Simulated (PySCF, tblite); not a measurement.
# ClF: changes of charge

Wanted: changes of charge for ClF (`FCl`).

Programs: tblite 0.8.0 and PySCF 2.14.0, with routines of our own; each step states its level. All values are computed. Atoms count from 0.

**Experimental background.**

These values for the free ClF molecule come from reference works and suit a general check of a calculation better than a fine test.

The equilibrium Cl–F distance is given as $1.63$ Å [4], and a second compilation has $1.6281$ Å [5]. The two agree on rounding, and the equilibrium distance can be set directly beside a computed energy minimum.

For the bond dissociation energy, the compiled values are $61.0$ kcal/mol at 298 K [1], $60.5$ kcal/mol [2] and $60.3$ kcal/mol [3], a span of $0.7$ kcal/mol. A static bond energy computed without spin-orbit coupling lies above the 0 K dissociation energy by roughly 2 kcal/mol, about half of it zero-point energy and half the spin-orbit lowering of the free atoms, while the 298 K enthalpy is itself roughly 1 kcal/mol above the 0 K value.

The formation enthalpies agree less well. At 298 K one compilation gives $-13.5$ kcal/mol [10] and another $-50.3$ kJ/mol [11], or about $-12$ kcal/mol; an old value for 0 K is $-12.12 \pm 0.6$ kcal/mol [9]. The quantity hardly changes between these temperatures, so all three can be compared. Taken with the well-known enthalpies of the free atoms, the 298 K bond energy implies about $-13$ kcal/mol, which favours the more negative figure; the other two are doubtful.

The dipole moment is $0.88$ D [4] or $0.89$ D [6], which tests the magnitude of a computed dipole to about a hundredth of a debye.

The quadrupole coupling constant $eqQ$ of $^{35}$Cl is $-146.0$ MHz [8], and the same magnitude appears unsigned in another compilation [7]. A computed field gradient at chlorine must first be converted with a nuclear quadrupole moment, whose adopted value affects the comparison.

Sources

[1] a printed reference work, on bond dissociation energies of gaseous molecules
[2] a printed reference work, on bond properties of heteronuclear diatomic molecules
[3] a printed reference work, on bond lengths and energies of heteronuclear diatomics
[4] a printed reference work, on bond lengths and dipole moments of small molecules
[5] a printed reference work, on bond force constants and lengths of diatomic molecules
[6] a printed reference work, on preparation and properties of halogen fluorides
[7] a printed reference work, on nuclear quadrupole coupling in diatomic halides
[8] a printed reference work, on nuclear quadrupole coupling constants in molecules
[9] a printed reference work, on enthalpies of formation of small gas molecules
[10] a printed reference work, on thermodynamic properties of gaseous interhalogen compounds
[11] a printed reference work, on standard thermodynamic properties of inorganic substances

The values used for the comparison:

From NIST CCCBDB values in ase.data.cccbdb_ip, for the gas of ClF: ionisation energy 12.77 eV (vertical); ionisation energy 12.66 eV (adiabatic).

How close the calculation comes is told below.

### 1 The system as given

2 atoms, charge 0, multiplicity 1; geometry from: start built from the parent or by distance geometry.

### 2 Geometry optimisation with GFN2-xTB

The job: settings as JSON, then the geometry in Å.

```
{"job": {"kind": "relax", "xc": "GFN2-xTB", "basis": "xTB"}, "charge": 0, "multiplicity": 1}
F      0.864300    -0.006100    -0.005300
Cl    -0.858800     0.008700    -0.023000
```

Command:

```
OMP_NUM_THREADS=1 python redox_run.py task.json out
```

One launch serves the whole session: the jobs run in the order shown.

The log of the run:

```text
step      E/eV     max force
  0    -250.83600    0.760
  1    -250.84846    0.381
  2    -250.85226    0.038
  3    -250.85229    0.002
```

Relaxation path:

```csv
step,energy from step 0 (eV),largest force (eV/Å)
0,0.0000,0.7601
1,-0.0125,0.3810
2,-0.0163,0.0380
3,-0.0163,0.0020
```

The bond:

```csv
bond,before (Å),after (Å),change (Å)
F0–Cl1,1.723,1.682,-0.042
```

The next job starts from the end point, and lists it.

### 3 Harmonic vibrations with GFN2-xTB

The job: settings as JSON, then the geometry in Å.

```
{"job": {"kind": "ir", "xc": "GFN2-xTB", "basis": "xTB"}, "charge": 0, "multiplicity": 1}
F      0.843533    -0.005940    -0.005495
Cl    -0.838019     0.008476    -0.022802
```

The log of the run:

```text
mode    cm-1     km/mol
  1     664.5     74.80
ZPE 3.975  H(298)-E 12.987  G(298)-E -52.237 kJ/mol  S 218.76 J/(mol K)
```

Which atoms move in the most intense modes:

```csv
cm⁻¹,km/mol,atoms
664,74.8,"F0 65 %, Cl1 35 %"
```

### 4 Geometry optimisation at PBE0-D3(BJ)/ma-def2-SVP

The job: settings as JSON, then the geometry in Å.

```
{"job": {"xc": "PBE0", "basis": "ma-def2-SVP", "d3": "d3bj", "grid": 1, "kind": "geom"}, "charge": 0, "multiplicity": 1}
F      0.843533    -0.005940    -0.005495
Cl    -0.838019     0.008476    -0.022802
```

The log of the run:

```text
step   0  E = -559.48961075  max force = 0.017513
step   1  E = -559.49014116  max force = 0.005510
step   2  E = -559.49019121  max force = 0.000591
step   3  E = -559.49019229  max force = 0.000029
optimisation converged
```

Wall time 0.99 s (1 thread of Intel Xeon 6975P-C, shared host).

Relaxation path:

```csv
step,energy from step 0 (eV),largest force component (eV/Å)
0,0.0000,0.9006
1,-0.0144,0.2833
2,-0.0158,0.0304
3,-0.0158,0.0015
```

The bond:

```csv
bond,before (Å),after (Å),change (Å)
F0–Cl1,1.682,1.647,-0.034
```

The next job starts from the end point, and lists it.

```csv
at the end point,value
point group (found at 0.08 Å tolerance),Cinfv
"rotational constants (GHz, main isotopes)","15.128, 15.128"
dipole moment (D),1.17
```

### 5 Harmonic vibrations (ClF): PBE0-D3(BJ)/ma-def2-SVP

The job: settings as JSON, then the geometry in Å.

```
{"job": {"xc": "PBE0", "basis": "ma-def2-SVP", "d3": "d3bj", "grid": 2, "kind": "hessian"}, "charge": 0, "multiplicity": 1}
F      0.826393    -0.003212    -0.008765
Cl    -0.820879     0.005748    -0.019532
```

The log of the run:

```text
coarse grid: 2712 points
cycle   1  E = -559.4180078740  dE =  1.108e-01  |g| = 2.865e-01  |ddm| = 1.440e+00
cycle   2  E = -559.3996976862  dE =  1.831e-02  |g| = 4.289e-01  |ddm| = 4.900e-01
cycle   3  E = -559.4323445676  dE = -3.265e-02  |g| = 7.656e-02  |ddm| = 3.074e-01
cycle   4  E = -559.4333844182  dE = -1.040e-03  |g| = 8.584e-03  |ddm| = 5.116e-02
cycle   5  E = -559.4334013111  dE = -1.689e-05  |g| = 1.359e-03  |ddm| = 9.183e-03
cycle   6  E = -559.4334017822  dE = -4.711e-07  |g| = 7.757e-05  |ddm| = 1.618e-03
final grid: 23352 points
cycle   7  E = -559.4901297256  dE = -2.697e-06  |g| = 2.275e-03  |ddm| = 5.742e-03
cycle   8  E = -559.4901276708  dE =  2.055e-06  |g| = 4.089e-03  |ddm| = 4.722e-03
cycle   9  E = -559.4901308486  dE = -3.178e-06  |g| = 3.110e-04  |ddm| = 2.682e-03
cycle  10  E = -559.4901308675  dE = -1.892e-08  |g| = 2.463e-05  |ddm| = 3.495e-04
cycle  11  E = -559.4901308676  dE = -9.925e-11  |g| = 5.805e-06  |ddm| = 2.261e-05
converged SCF energy = -559.4901308676

mode    cm-1
  1     798.1
ZPE 4.774  H(298)-E 13.657  G(298)-E -51.286 kJ/mol  S 217.82 J/(mol K)
```

Wall time 2.4 s (1 thread of Intel Xeon 6975P-C, shared host).

Zero-point energy 4.77 kJ/mol (xTB gave 3.98).

### 6 Single point (ClF): PBE0-D3(BJ)/ma-def2-TZVP

Geometry: PBE0-D3(BJ)/ma-def2-SVP.

The job: settings as JSON, then the geometry in Å.

```
{"job": {"kind": "sp", "xc": "PBE0", "basis": "ma-def2-TZVP", "d3": "d3bj", "grid": 2}, "charge": 0, "multiplicity": 1}
F      0.826393    -0.003212    -0.008765
Cl    -0.820879     0.005748    -0.019532
```

The log of the run:

```text
coarse grid: 2712 points
cycle   1  E = -559.7486685141  dE =  1.228e-01  |g| = 3.489e-01  |ddm| = 1.131e+00
cycle   2  E = -559.7148701307  dE =  3.380e-02  |g| = 5.676e-01  |ddm| = 4.090e-01
cycle   3  E = -559.7662656404  dE = -5.140e-02  |g| = 8.141e-02  |ddm| = 2.803e-01
cycle   4  E = -559.7673481247  dE = -1.082e-03  |g| = 1.521e-02  |ddm| = 4.319e-02
cycle   5  E = -559.7673944960  dE = -4.637e-05  |g| = 2.161e-03  |ddm| = 1.072e-02
cycle   6  E = -559.7673954272  dE = -9.312e-07  |g| = 2.512e-04  |ddm| = 1.615e-03
final grid: 23352 points
cycle   7  E = -559.7712713818  dE = -9.986e-06  |g| = 2.520e-03  |ddm| = 6.623e-03
cycle   8  E = -559.7712711717  dE =  2.101e-07  |g| = 2.471e-03  |ddm| = 3.242e-03
cycle   9  E = -559.7712720083  dE = -8.366e-07  |g| = 1.128e-03  |ddm| = 1.823e-03
cycle  10  E = -559.7712722030  dE = -1.946e-07  |g| = 4.906e-05  |ddm| = 4.666e-04
cycle  11  E = -559.7712722033  dE = -3.477e-10  |g| = 1.438e-05  |ddm| = 3.806e-05
converged SCF energy = -559.7712722033
```

Run time: 0.39 s. Hardware: 1 thread of Intel Xeon 6975P-C, shared host.

### 7 Single point (ClF+ (doublet)): PBE0-D3(BJ)/ma-def2-TZVP

Geometry: PBE0-D3(BJ)/ma-def2-SVP, that of another charge or spin state.

The job: settings as JSON, then the geometry in Å.

```
{"job": {"kind": "sp", "xc": "PBE0", "basis": "ma-def2-TZVP", "d3": "d3bj", "grid": 2}, "charge": 1, "multiplicity": 2}
F      0.826393    -0.003212    -0.008765
Cl    -0.820879     0.005748    -0.019532
```

The log of the run:

```text
final grid: 23352 points
cycle   1  E = -559.2908414290  dE = -2.991e-02  |g| = 1.877e-01  |ddm| = 4.533e-01
cycle   2  E = -559.2870448072  dE =  3.797e-03  |g| = 2.094e-01  |ddm| = 2.876e-01
cycle   3  E = -559.2967760688  dE = -9.731e-03  |g| = 1.373e-01  |ddm| = 1.656e-01
cycle   4  E = -559.3028875824  dE = -6.112e-03  |g| = 1.022e-02  |ddm| = 5.988e-02
cycle   5  E = -559.3029347958  dE = -4.721e-05  |g| = 2.056e-03  |ddm| = 6.815e-03
cycle   6  E = -559.3029385874  dE = -3.792e-06  |g| = 1.054e-03  |ddm| = 2.346e-03
cycle   7  E = -559.3029398368  dE = -1.249e-06  |g| = 6.344e-04  |ddm| = 1.639e-03
cycle   8  E = -559.3029401414  dE = -3.046e-07  |g| = 4.793e-05  |ddm| = 9.291e-04
cycle   9  E = -559.3029401456  dE = -4.183e-09  |g| = 1.504e-05  |ddm| = 1.039e-04
converged SCF energy = -559.3029401456
```

Run time: 0.73 s. Hardware: 1 thread of Intel Xeon 6975P-C, shared host.

### 8 Optimising the geometry with GFN2-xTB

This step treats ClF+ (doublet), labelled `F[Cl+]` (the label fixes atoms and charge, not where charge and spin sit).

The job: settings as JSON, then the geometry in Å.

```
{"job": {"kind": "relax", "xc": "GFN2-xTB", "basis": "xTB"}, "charge": 1, "multiplicity": 2}
F      0.842600    -0.009300    -0.014000
Cl    -0.831600     0.014400    -0.042500
```

The log of the run:

```text
step      E/eV     max force
  0    -233.07315    1.398
  1    -233.11566    0.709
  2    -233.12780    0.144
  3    -233.12826    0.011
  4    -233.12826    0.000
```

Step by step:

```csv
step,energy from step 0 (eV),largest force (eV/Å)
0,0.0000,1.3983
1,-0.0425,0.7092
2,-0.0547,0.1440
3,-0.0551,0.0110
4,-0.0551,0.0000
```

The bond:

```csv
bond,before (Å),after (Å),change (Å)
F0–Cl1,1.675,1.600,-0.075
```

The next job starts from the end point, and lists it.

### 9 Infrared spectrum with GFN2-xTB

The job: settings as JSON, then the geometry in Å.

```
{"job": {"kind": "ir", "xc": "GFN2-xTB", "basis": "xTB"}, "charge": 1, "multiplicity": 2}
F      0.805347    -0.008801    -0.014681
Cl    -0.794319     0.013874    -0.041913
```

The log of the run:

```text
mode    cm-1     km/mol
  1     698.6     63.26
ZPE 4.178  H(298)-E 13.152  G(298)-E -53.489 kJ/mol  S 223.51 J/(mol K)
```

The strongest bands and the atoms that carry them (share of the mass-weighted mode):

```csv
cm⁻¹,km/mol,atoms
699,63.3,"F0 65 %, Cl1 35 %"
```

### 10 Relaxing the molecule at PBE0-D3(BJ)/ma-def2-SVP

This step treats ClF+ (doublet), labelled `F[Cl+]` (the label fixes atoms and charge, not where charge and spin sit).

The job: settings as JSON, then the geometry in Å.

```
{"job": {"xc": "PBE0", "basis": "ma-def2-SVP", "d3": "d3bj", "grid": 1, "kind": "geom"}, "charge": 1, "multiplicity": 2}
F      0.805347    -0.008801    -0.014681
Cl    -0.794319     0.013874    -0.041913
```

The log of the run:

```text
step   0  E = -559.01725259  max force = 0.031925
step   1  E = -559.01858260  max force = 0.010225
step   2  E = -559.01870968  max force = 0.001615
step   3  E = -559.01871324  max force = 0.000054
optimisation converged
```

It took 1.2 s on 1 thread of Intel Xeon 6975P-C, shared host.

Along the way:

```csv
step,energy from step 0 (eV),largest force component (eV/Å)
0,0.0000,1.6417
1,-0.0362,0.5258
2,-0.0396,0.0830
3,-0.0397,0.0028
```

The bond:

```csv
bond,before (Å),after (Å),change (Å)
F0–Cl1,1.600,1.554,-0.046
```

The end geometry stands in the next job.

```csv
at the end point,value
point group (found at 0.08 Å tolerance),Cinfv
"rotational constants (GHz, main isotopes)","17.009, 17.009"
⟨S²⟩,0.753
```

### 11 Harmonic vibrations (ClF+ (doublet), F[Cl+]): PBE0-D3(BJ)/ma-def2-SVP

The job: settings as JSON, then the geometry in Å.

```
{"job": {"xc": "PBE0", "basis": "ma-def2-SVP", "d3": "d3bj", "grid": 2, "kind": "hessian"}, "charge": 1, "multiplicity": 2}
F      0.782223    -0.005038    -0.019200
Cl    -0.771195     0.010111    -0.037394
```

The log of the run:

```text
coarse grid: 2712 points
cycle   1  E = -558.8959659979  dE =  7.564e-01  |g| = 3.547e-01  |ddm| = 1.171e+00
cycle   2  E = -558.8861675078  dE =  9.798e-03  |g| = 4.304e-01  |ddm| = 7.277e-01
cycle   3  E = -558.9437908661  dE = -5.762e-02  |g| = 2.284e-01  |ddm| = 4.270e-01
cycle   4  E = -558.9619008805  dE = -1.811e-02  |g| = 6.775e-03  |ddm| = 1.290e-01
cycle   5  E = -558.9619338581  dE = -3.298e-05  |g| = 3.700e-03  |ddm| = 1.187e-02
cycle   6  E = -558.9619420259  dE = -8.168e-06  |g| = 1.012e-03  |ddm| = 4.157e-03
final grid: 23352 points
cycle   7  E = -559.0186844964  dE = -3.835e-06  |g| = 1.624e-03  |ddm| = 4.772e-03
cycle   8  E = -559.0186812474  dE =  3.249e-06  |g| = 3.364e-03  |ddm| = 3.400e-03
cycle   9  E = -559.0186856416  dE = -4.394e-06  |g| = 2.959e-04  |ddm| = 2.208e-03
cycle  10  E = -559.0186856746  dE = -3.303e-08  |g| = 1.152e-04  |ddm| = 2.382e-04
cycle  11  E = -559.0186856859  dE = -1.127e-08  |g| = 2.932e-05  |ddm| = 1.861e-04
cycle  12  E = -559.0186856867  dE = -8.087e-10  |g| = 7.589e-06  |ddm| = 5.308e-05
cycle  13  E = -559.0186856867  dE = -5.343e-11  |g| = 2.424e-06  |ddm| = 1.380e-05
converged SCF energy = -559.0186856867

mode    cm-1
  1     945.6
ZPE 5.656  H(298)-E 14.452  G(298)-E -51.804 kJ/mol  S 222.22 J/(mol K)
```

Run time: 4.3 s. Hardware: 1 thread of Intel Xeon 6975P-C, shared host.

Zero-point energy 5.66 kJ/mol (xTB gave 4.18).

### 12 Single point (ClF): PBE0-D3(BJ)/ma-def2-TZVP

Geometry: PBE0-D3(BJ)/ma-def2-SVP, that of another charge or spin state.

The job: settings as JSON, then the geometry in Å.

```
{"job": {"kind": "sp", "xc": "PBE0", "basis": "ma-def2-TZVP", "d3": "d3bj", "grid": 2}, "charge": 0, "multiplicity": 1}
F      0.782223    -0.005038    -0.019200
Cl    -0.771195     0.010111    -0.037394
```

The log of the run:

```text
coarse grid: 2712 points
cycle   1  E = -559.7492452568  dE =  2.456e-01  |g| = 3.321e-01  |ddm| = 1.172e+00
cycle   2  E = -559.7353548779  dE =  1.389e-02  |g| = 4.410e-01  |ddm| = 3.332e-01
cycle   3  E = -559.7635431729  dE = -2.819e-02  |g| = 8.472e-02  |ddm| = 2.214e-01
cycle   4  E = -559.7646937611  dE = -1.151e-03  |g| = 1.298e-02  |ddm| = 4.309e-02
cycle   5  E = -559.7647287522  dE = -3.499e-05  |g| = 2.046e-03  |ddm| = 9.796e-03
cycle   6  E = -559.7647295584  dE = -8.062e-07  |g| = 1.901e-04  |ddm| = 1.599e-03
final grid: 23352 points
cycle   7  E = -559.7689958986  dE = -1.047e-05  |g| = 2.392e-03  |ddm| = 7.075e-03
cycle   8  E = -559.7689959865  dE = -8.794e-08  |g| = 1.955e-03  |ddm| = 2.890e-03
cycle   9  E = -559.7689964608  dE = -4.743e-07  |g| = 8.190e-04  |ddm| = 1.481e-03
cycle  10  E = -559.7689965620  dE = -1.011e-07  |g| = 6.449e-05  |ddm| = 3.532e-04
cycle  11  E = -559.7689965626  dE = -5.964e-10  |g| = 1.537e-05  |ddm| = 4.350e-05
converged SCF energy = -559.7689965626
```

Wall time 0.37 s (1 thread of Intel Xeon 6975P-C, shared host).

### 13 Single point (ClF+ (doublet), F[Cl+]): PBE0-D3(BJ)/ma-def2-TZVP

Geometry: PBE0-D3(BJ)/ma-def2-SVP.

The job: settings as JSON, then the geometry in Å.

```
{"job": {"kind": "sp", "xc": "PBE0", "basis": "ma-def2-TZVP", "d3": "d3bj", "grid": 2}, "charge": 1, "multiplicity": 2}
F      0.782223    -0.005038    -0.019200
Cl    -0.771195     0.010111    -0.037394
```

The log of the run:

```text
final grid: 23352 points
cycle   1  E = -559.3019155355  dE = -3.213e-02  |g| = 1.807e-01  |ddm| = 4.558e-01
cycle   2  E = -559.3076048457  dE = -5.689e-03  |g| = 1.211e-01  |ddm| = 2.480e-01
cycle   3  E = -559.3108652856  dE = -3.260e-03  |g| = 5.931e-02  |ddm| = 1.015e-01
cycle   4  E = -559.3119413412  dE = -1.076e-03  |g| = 9.355e-03  |ddm| = 2.788e-02
cycle   5  E = -559.3119758683  dE = -3.453e-05  |g| = 1.559e-03  |ddm| = 5.738e-03
cycle   6  E = -559.3119775717  dE = -1.703e-06  |g| = 5.084e-04  |ddm| = 1.497e-03
cycle   7  E = -559.3119778590  dE = -2.873e-07  |g| = 2.510e-04  |ddm| = 7.465e-04
cycle   8  E = -559.3119779075  dE = -4.844e-08  |g| = 1.761e-05  |ddm| = 3.488e-04
cycle   9  E = -559.3119779079  dE = -4.354e-10  |g| = 3.531e-06  |ddm| = 3.607e-05
converged SCF energy = -559.3119779079
```

Run time: 0.76 s. Hardware: 1 thread of Intel Xeon 6975P-C, shared host.

### 14 Single point (ClF− (doublet)): PBE0-D3(BJ)/ma-def2-TZVP

Geometry: PBE0-D3(BJ)/ma-def2-SVP, that of another charge or spin state.

The job: settings as JSON, then the geometry in Å.

```
{"job": {"kind": "sp", "xc": "PBE0", "basis": "ma-def2-TZVP", "d3": "d3bj", "grid": 2}, "charge": -1, "multiplicity": 2}
F      0.826393    -0.003212    -0.008765
Cl    -0.820879     0.005748    -0.019532
```

The log of the run:

```text
final grid: 23352 points
cycle   1  E = -559.6769558819  dE =  6.872e-02  |g| = 5.469e-01  |ddm| = 4.077e+00
cycle   2  E = -559.5892105189  dE =  8.775e-02  |g| = 8.046e-01  |ddm| = 4.154e+00
cycle   3  E = -559.7940273997  dE = -2.048e-01  |g| = 1.033e-01  |ddm| = 1.141e+00
cycle   4  E = -559.7988366489  dE = -4.809e-03  |g| = 4.422e-02  |ddm| = 2.379e-01
cycle   5  E = -559.7994530532  dE = -6.164e-04  |g| = 3.921e-03  |ddm| = 2.780e-02
cycle   6  E = -559.7994619549  dE = -8.902e-06  |g| = 1.677e-03  |ddm| = 2.326e-02
cycle   7  E = -559.7994640733  dE = -2.118e-06  |g| = 7.000e-04  |ddm| = 1.592e-02
cycle   8  E = -559.7994644603  dE = -3.870e-07  |g| = 1.349e-04  |ddm| = 5.126e-03
cycle   9  E = -559.7994644755  dE = -1.516e-08  |g| = 3.236e-05  |ddm| = 9.315e-04
cycle  10  E = -559.7994644760  dE = -5.472e-10  |g| = 4.173e-06  |ddm| = 7.753e-05
converged SCF energy = -559.7994644760
```

Wall time 0.9 s (1 thread of Intel Xeon 6975P-C, shared host).

[end of part 1 of 4]
